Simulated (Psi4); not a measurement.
# A workflow on HNO2 (nitrous acid)

Wanted: a geometry optimisation (r2SCAN-3c/def2-mTZVPP), then the harmonic vibrations, then the energy (CCSD(T)/cc-pVDZ) of HNO2 (nitrous acid). 

The results are computed with Psi4 1.11.

**Experimental background.**

Nitrous acid has planar trans and cis conformers, which need separate calculations. For the ideal gas at 0 K, a reference work gives formation enthalpies from the elements of $-17.37 \pm 0.32$ kcal/mol (trans) and $-16.85 \pm 0.32$ kcal/mol (cis) [1]. Another compilation gives $-78.66$ and $-76.57$ kJ/mol, respectively, for the gas [2]; these fit room temperature rather than 0 K, since the thermal shift makes the formation enthalpy more negative by roughly 6 kJ/mol. Both place trans lower, by $0.52$ kcal/mol [1] and $2.09$ kJ/mol [2]. Zero-point energy makes the 0 K formation enthalpies less negative than static reaction energies, by roughly 5 kcal/mol. The total dipole moment of the gas-phase cis conformer is compiled as $1.423$ D [4].

Infrared spectra were taken at 11 K in solid argon, on material sublimed from electron-irradiated ice and redeposited with the argon; both conformers were identified by comparison with literature band positions [3]. The trans lines include the O–H stretch at $3568.4$ cm$^{-1}$, the N=O stretch at $1688.1$ cm$^{-1}$ and, as the lower member of a close pair, the N–O–H bend at $1263.8$ cm$^{-1}$ [3]. For cis, the N=O stretch lies at $1632.8$ cm$^{-1}$ and the N–O stretch at $850.2$ cm$^{-1}$ [3]. These are anharmonic fundamentals of a molecule held in a matrix. A harmonic calculation should place the O–H stretch higher, by roughly 200 cm$^{-1}$, mostly through anharmonicity, with a smaller contribution from the lowering of this mode by argon.

Sources

[1] a printed reference work, on enthalpies of formation of small gas molecules
[2] a printed reference work, on thermochemical data and chemical exergy of inorganic compounds
[3] "VIZSLA -- Versatile Ice Zigzag Sublimation Setup for Laboratory Astrochemistry" (2021, arXiv:2107.00445)
[4] a printed reference work, on electric dipole moments of small molecules

This is context; the session makes no direct comparison.

## Step 1: The system as given

HNO2: 4 atoms, total charge 0, spin state singlet. As SMILES, `O=NO`. Geometry: relaxed at GFN2-xTB. The run starts from this shape.

Bond lengths: O1–N2 1.181 Å, N2–O3 1.392 Å, O3–H4 0.968 Å. Angles: O1–N2–O3 113.7°, N2–O3–H4 106.9°.

## Step 2: A structure relaxation at r2SCAN-3c/def2-mTZVPP (density fitting) (run 1)

hno2.in reads:

```
memory 1600 MB

molecule geom {
  0 1
  O
  N 1 r2
  O 2 r3 1 a3
  H 3 r4 2 a4 1 d4

  r2 = 1.181176
  r3 = 1.392495
  a3 = 113.68692
  r4 = 0.967983
  a4 = 106.86996
  d4 = -179.98808
  symmetry c1
}

set reference rks
set geom_maxiter 60

result, w = opt('r2scan-3c', return_wfn=True)
```

The run is started by

```bash
psi4 -i hno2.in -o hno2.out -n 1
```

hno2.out:

```text
[...]
  Running in c1 symmetry.
[...]
  Nuclear repulsion =   69.815421861391286
[...]
  Multiplicity = 1
[...]
  Nalpha       = 12
  Nbeta        = 12
[...]
    Number of basis functions: 77
[...]
   @DF-RKS iter   1:  -205.56623489918817   -2.21201e-01   7.71258e-03 ADIIS/DIIS
[...]
   @DF-RKS iter   7:  -205.68491103519543   -2.52953e-12   4.50799e-09 DIIS
[...]
    Orbital Energies [Eh]
    ---------------------
    Doubly Occupied:
       1A    -19.045949     2A    -19.017860     3A    -14.347851
       4A     -1.205118     5A     -1.016379     6A     -0.656222
       7A     -0.537288     8A     -0.483869     9A     -0.476400
      10A     -0.392230    11A     -0.321796    12A     -0.256175
[...]
  @DF-RKS Final Energy:  -205.68491103519543
   => Energetics <=
    Nuclear Repulsion Energy =             69.1433070624928092
    One-Electron Energy =                -418.4473492375150272
    Two-Electron Energy =                 167.8392414965864816
    DFT Exchange-Correlation Energy =     -24.2272538344895487
    Empirical Dispersion Energy =           0.0071434777298579
    VV10 Nonlocal Energy =                  0.0000000000000000
    Total Energy =                       -205.6849110351954266
[...]
 Multipole Moments:
 ------------------------------------------------------------------------------------
     Multipole            Electronic (a.u.)      Nuclear  (a.u.)        Total (a.u.)
 ------------------------------------------------------------------------------------
 L = 1.  Multiply by 2.5417464519 to convert [e a0] to [Debye]
 Dipole X            :          0.0000312           -0.0000960           -0.0000648
 Dipole Y            :          0.6954005           -0.6879072            0.0074933
 Dipole Z            :         -0.8307565            1.5592453            0.7284888
 Magnitude           :                                                    0.7285273
[...]
  -Total Gradient:
     Atom            X                  Y                   Z
    ------   -----------------  -----------------  -----------------
       1       -0.000002020221    -0.000460853477    -0.000505491119
       2        0.000002284207    -0.000353201815    -0.000604019156
       3        0.000002055295    -0.000270917822    -0.000411258606
       4       -0.000002255234    -0.000193511891    -0.000438603259
[...]
    Final optimized geometry and variables:
    Molecular point group: c1
    Full point group: C1
    Geometry (in Angstrom), charge = 0, multiplicity = 1:
    O
    N             1          r2
    O             2          r3      1          a3
    H             3          r4      2          a4      1          d4
    a3        =  110.7671617410
    a4        =  102.1605298493
    d4        = -179.9936756437
    r2        =    1.1626270209
    r3        =    1.4618211454
    r4        =    0.9702348279
[...]
```

On the terminal:

```text
Optimizer: Optimization complete!
```

It took 61 s on 1 thread of AMD EPYC 7B13 (Zen 3), shared host; peak memory 0.69 GiB.

The path in brief:

```
step  energy from the first frame kept (eV)  largest force (eV/Å)
   0                                 0.0000                1.6870
   1                                -0.0045                1.1848
   2                                -0.0546                0.6803
   3                                -0.0624                0.2707
   4                                 0.0381                0.7991
   5                                -0.0432                0.2809
   6                                -0.0655                0.0870
   7                                -0.0658                0.0459
   8                                -0.0658                0.0360
```

After the run. Bond lengths: O1–N2 1.163 Å, N2–O3 1.462 Å, O3–H4 0.970 Å. Angles: O1–N2–O3 110.8°, N2–O3–H4 102.2°.

## Step 3: The harmonic vibrations at r2SCAN-3c/def2-mTZVPP (density fitting) (run 2)

job.in reads:

```
memory 1600 MB

molecule mol {
  O      0.82817814     0.01620062     2.75156785
  N      0.63214740    -0.83404574     0.73521874
  O     -0.72459847     0.90122740    -0.93186175
  H     -0.75168014    -0.02501241    -2.51394424
  units bohr
  symmetry c1
}

set t 400.0
set rotational_symmetry_number 1

e = frequency("r2scan-3c")
```

The run is started by

```bash
psi4 job.in job.out -n 1
```

job.out:

```text
[...]
  Running in c1 symmetry.
[...]
  Nuclear repulsion =   69.143306368823289
[...]
  Multiplicity = 1
[...]
  Nalpha       = 12
  Nbeta        = 12
[...]
    Number of basis functions: 77
[...]
   @DF-RKS iter   1:  -205.56157194323154   -2.58375e-01   7.95523e-03 DIIS/ADIIS
[...]
   @DF-RKS iter  11:  -205.68490762002691   -3.01270e-12   6.05633e-09 DIIS
[...]
    Orbital Energies [Eh]
    ---------------------
    Doubly Occupied:
       1A    -19.045890     2A    -19.018034     3A    -14.347785
       4A     -1.205059     5A     -1.015901     6A     -0.656034
       7A     -0.537134     8A     -0.483816     9A     -0.476312
      10A     -0.392049    11A     -0.321709    12A     -0.256109
[...]
  @DF-RKS Final Energy:  -205.68490762002691
   => Energetics <=
    Nuclear Repulsion Energy =             69.1316447575537154
    One-Electron Energy =                -418.4273028517817465
    Two-Electron Energy =                 167.8297737503810936
    DFT Exchange-Correlation Energy =     -24.2261666157353943
    Empirical Dispersion Energy =           0.0071433395554404
    VV10 Nonlocal Energy =                  0.0000000000000000
    Total Energy =                       -205.6849076200269053
[...]
 Multipole Moments:
 ------------------------------------------------------------------------------------
     Multipole            Electronic (a.u.)      Nuclear  (a.u.)        Total (a.u.)
 ------------------------------------------------------------------------------------
 L = 1.  Multiply by 2.5417464519 to convert [e a0] to [Debye]
 Dipole X            :          0.4156860           -0.4772663           -0.0615803
 Dipole Y            :         -0.2473103           -0.0403635           -0.2876737
 Dipole Z            :          0.9699321           -1.6379534           -0.6680213
 Magnitude           :                                                    0.7299320
[...]
  -Total Gradient:
     Atom            X                  Y                   Z
    ------   -----------------  -----------------  -----------------
       1       -0.000153219603     0.000527131460     0.000301550497
       2       -0.000149433911     0.000627000905     0.000569546733
       3       -0.000017452253     0.001359426954     0.002184974708
       4       -0.000133668539    -0.000708894257    -0.001637732973
[...]
  ==> Harmonic Vibrational Analysis <==
[...]
  Freq [cm^-1]                 565.2789            592.3998            786.8358
[...]
  IR activ [km/mol]            169.3806            95.9938             88.6997
[...]
  Freq [cm^-1]                1277.3012           1786.7109           3761.4302
[...]
  IR activ [km/mol]            167.2593            187.8800            69.0047
[...]
  Total E_0, Enthalpy at 0 [K]                                                         -205.66493160 [Eh]
[...]
  Total H, Enthalpy at  400.00 [K]                                                     -205.65881565 [Eh]
[...]
  Total G, Gibbs energy at  400.00 [K]                                                 -205.69892048 [Eh]
[...]
```

On the terminal:

```text
Warning: used thermodynamics relations inappropriate for low-frequency modes: ['565.2789' '592.3998']
```

Wall time 2.3 min (1 thread of AMD EPYC 7B13 (Zen 3), shared host); peak memory 0.67 GiB.

## Step 4: The energy at CCSD(T)/cc-pVDZ (run 3)

input.dat reads:

```
memory 1600 MB

molecule {
  O      0.82817814     0.01620062     2.75156785
  N      0.63214740    -0.83404574     0.73521874
  O     -0.72459847     0.90122740    -0.93186175
  H     -0.75168014    -0.02501241    -2.51394424
  units bohr
}

set {
  scf_type pk
  freeze_core true
}

e, wfn = energy('ccsd(t)/cc-pVDZ', return_wfn=True)
print_variables()
```

The run is started by

```bash
psi4 -n 1 input.dat output.dat
```

output.dat:

```text
[...]
  Running in c1 symmetry.
[...]
  Nuclear repulsion =   69.143306368823289
[...]
  Multiplicity = 1
[...]
  Nalpha       = 12
  Nbeta        = 12
[...]
    Number of basis functions: 47
[...]
   @RHF iter   1:  -204.55687254571302   -7.79837e-01   1.03091e-02 DIIS/ADIIS
[...]
   @RHF iter  13:  -204.65392777822473   -4.66116e-12   7.63573e-09 DIIS
[...]
    Orbital Energies [Eh]
    ---------------------
    Doubly Occupied:
       1A    -20.668802     2A    -20.623549     3A    -15.795290
       4A     -1.612509     5A     -1.384517     6A     -0.941392
       7A     -0.774600     8A     -0.723482     9A     -0.676688
      10A     -0.619279    11A     -0.518238    12A     -0.448192
[...]
  @RHF Final Energy:  -204.65392777822473
   => Energetics <=
    Nuclear Repulsion Energy =             69.1433063688232892
    One-Electron Energy =                -418.0213919891090200
    Two-Electron Energy =                 144.2241578420610040
    Total Energy =                       -204.6539277782247268
[...]
 Multipole Moments:
 ------------------------------------------------------------------------------------
     Multipole            Electronic (a.u.)      Nuclear  (a.u.)        Total (a.u.)
 ------------------------------------------------------------------------------------
 L = 1.  Multiply by 2.5417464519 to convert [e a0] to [Debye]
 Dipole X            :          0.4805098           -0.4772663            0.0032436
 Dipole Y            :         -0.4135847           -0.0403635           -0.4539482
 Dipole Z            :          0.9144496           -1.6355578           -0.7211082
 Magnitude           :                                                    0.8521012
[...]
      * MP2 total energy                      = -205.200565607700639
[...]
      * CCSD total energy                     = -205.207264520828460
[...]
      * CCSD(T) total energy                  = -205.227522743611217
[...]
```

Wall time 7.2 s (1 thread of AMD EPYC 7B13 (Zen 3), shared host); peak memory 0.22 GiB.

## Step 5: Results

| quantity | value |
| --- | --- |
| run 1, r2SCAN-3c/def2-mTZVPP: total energy at the end | -205.68491 Eh |
| run 1, r2SCAN-3c/def2-mTZVPP: dipole moment | 1.85 D |
| run 1, r2SCAN-3c/def2-mTZVPP: HOMO energy | -6.97 eV |
| run 1, r2SCAN-3c/def2-mTZVPP: LUMO energy | -3.46 eV |
| run 1, r2SCAN-3c/def2-mTZVPP: HOMO–LUMO gap | 3.51 eV |
| run 2, r2SCAN-3c/def2-mTZVPP: lowest harmonic wavenumber | 565 cm⁻¹ |
| run 2, r2SCAN-3c/def2-mTZVPP: highest harmonic wavenumber | 3761 cm⁻¹ |
| run 2, r2SCAN-3c/def2-mTZVPP: zero-point energy | 52.5 kJ/mol |
| run 2, r2SCAN-3c/def2-mTZVPP: ideal-gas entropy at 400 K (symmetry number 1 as used) | 62.9 cal/(mol K) |
| run 3, CCSD(T)/cc-pVDZ: total energy | -205.22752 Eh |
| run 3, CCSD(T)/cc-pVDZ: HOMO energy (Hartree–Fock orbitals) | -12.20 eV |
| run 3, CCSD(T)/cc-pVDZ: LUMO energy (Hartree–Fock orbitals) | 2.76 eV |
| run 3, CCSD(T)/cc-pVDZ: HOMO–LUMO gap (Hartree–Fock orbitals) | 14.96 eV |
| run 3, CCSD(T)/cc-pVDZ: correlation energy (3 core orbitals frozen) | -573.6 mEh |
| run 3, CCSD(T)/cc-pVDZ: (T) correction | -20.26 mEh |
| run 3, CCSD(T)/cc-pVDZ: T1 diagnostic | 0.022 |

What this shows: The optimisation (run 1, r2SCAN-3c/def2-mTZVPP) took 9 steps and changed the energy by -0.066 eV. All 6 modes (run 2, r2SCAN-3c/def2-mTZVPP) are real, so the shape is a minimum at this level. The T1 diagnostic (run 3, CCSD(T)/cc-pVDZ) of 0.022 is above the customary mark for such species, so a single reference may not serve. The triples (run 3, CCSD(T)/cc-pVDZ) make up 3.5 % of the correlation energy.
